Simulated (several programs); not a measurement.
## BaTiO₃ (P4mm) from semi-empirical methods to plane-wave DFT

Measured values to be reproduced:
- volume: 12.87 Å³ an atom (from the lattice constants; tetragonal a; 300 K; a printed reference work on crystal structures of perovskite and spinel oxides)

A 5-atom cell of BaTiO₃ started from a crystallographic database, relaxed with r2SCAN in the unnamed code, was computed with several methods. The symmetry is P4mm (No. 99, tetragonal); conventional cell a = 3.972 Å, c = 4.112 Å, 12.98 Å³ an atom. Ba has 12 O at 2.79–2.92 Å; Ti has 6 O at 1.82–2.29 Å; O has 2 Ti at 1.82–2.29 Å and 4 Ba at 2.81 Å; O has 2 Ti at 1.99 Å and 4 Ba at 2.79–2.92 Å. The values are computed, spin-unpolarised.

```
Ba Ti O
1.0
     3.97237    0.00000    0.00000
     0.00000    3.97237    0.00000
     0.00000    0.00000    4.11223
Ba Ti O
1 1 3
Direct
  0.00000 0.00000 0.99564
  0.50000 0.50000 0.47753
  0.50000 0.50000 0.03455
  0.50000 0.00000 0.51764
  0.00000 0.50000 0.51764
```

Gaps and times are for a single point on this cell; volume and bulk modulus come from each method's own relaxation or energy curve at fixed shape, which is too stiff where a cell has free coordinates or axes. Times are rough, from shared hosts (AMD EPYC 7R13 Processor; Arm Neoverse N1; Arm Neoverse V1). A double dagger marks a value from a curve with shape and coordinates held. A star marks a curve whose lowest point is an end point. PM6 (MOPAC), PM7 (MOPAC) treat a cluster of cells at its zone centre, which samples few k points: where these miss a band edge, the gap comes out too large for that reason alone. Gaps from k meshes are read at a limited set of points (mesh, symmetry points, PBE's band edges), so each method's own least gap may be somewhat smaller. xTB and the PM methods were fitted mostly to molecules, and can miss a solid's gap by electronvolts. Minimal bases can be far off for gaps. Times of the plane-wave ladder aren't listed, since it ran on unlike processors and cards. GLLB-SC's gap includes the derivative discontinuity. d marks a direct gap, i an indirect one (no mark: not told apart), a dash a value that wasn't computed or didn't pass its checks.

```csv
method,kind,gap (eV),own volume (Å³/atom),bulk modulus (GPa),atoms computed,processor time
PBEsol,semilocal,–,12.66,–,5,–
light PBE (260 eV and a coarse mesh),light plane-wave,1.68 i,–,–,5,1.2 s
LDA,semilocal,1.78 i,12.26,–,5,–
PM7 (MOPAC),semi-empirical,2.49,13.80‡,264‡,cluster,–
PBE,semilocal,1.87 i,13.34,155‡,5,–
PBE/SZV (CP2K),small basis,1.25 i,14.13*‡,146*‡,5,–
r2SCAN,semilocal,2.23 i,12.98,175‡,5,–
GLLB-SC (GPAW),model potential,3.75,–,–,5,–
PBE+SOC,semilocal,1.87 i,–,–,5,–
PBE/DZVP (CP2K),small basis,1.74 i,13.38‡,158‡,5,–
PM6 (MOPAC),semi-empirical,3.02,–,–,cluster,–
r2SCANh,hybrid,3.05 i,–,–,5,–
HSE06,hybrid,3.31 i,–,–,5,–
DDH-PBE0,hybrid,3.30 i,–,–,5,–
PBE0,hybrid,4.06 i,–,–,5,–
```

Against HSE06 (3.31 eV) and with closed or daggered gaps left aside, the nearest gap at the points sampled is that of DDH-PBE0 (-0.01 eV) and the farthest that of PBE/SZV (CP2K) (-2.06 eV). HSE06 is only a yardstick of convenience, and nearness to it can be luck.

Volumes against r2SCAN's: PBEsol -2.5 %, LDA -5.6 %, PBE +2.8 %.

Runs without a result: GFN1-xTB (tblite) (single point), GFN2-xTB (tblite) (single point).

Comparison with experiment:
- Volume, measured 12.87 Å³ an atom: PBEsol -1.7 %, LDA -4.8 %, PBE +3.6 %, r2SCAN +0.8 %.
The calculations are for a static lattice; samples hold vibrations, temperature and, in optical gaps, excitons. A measured value is shown where most reports agree with it, and only for the quantities listed.

Only the rows marked +SOC include spin-orbit coupling.
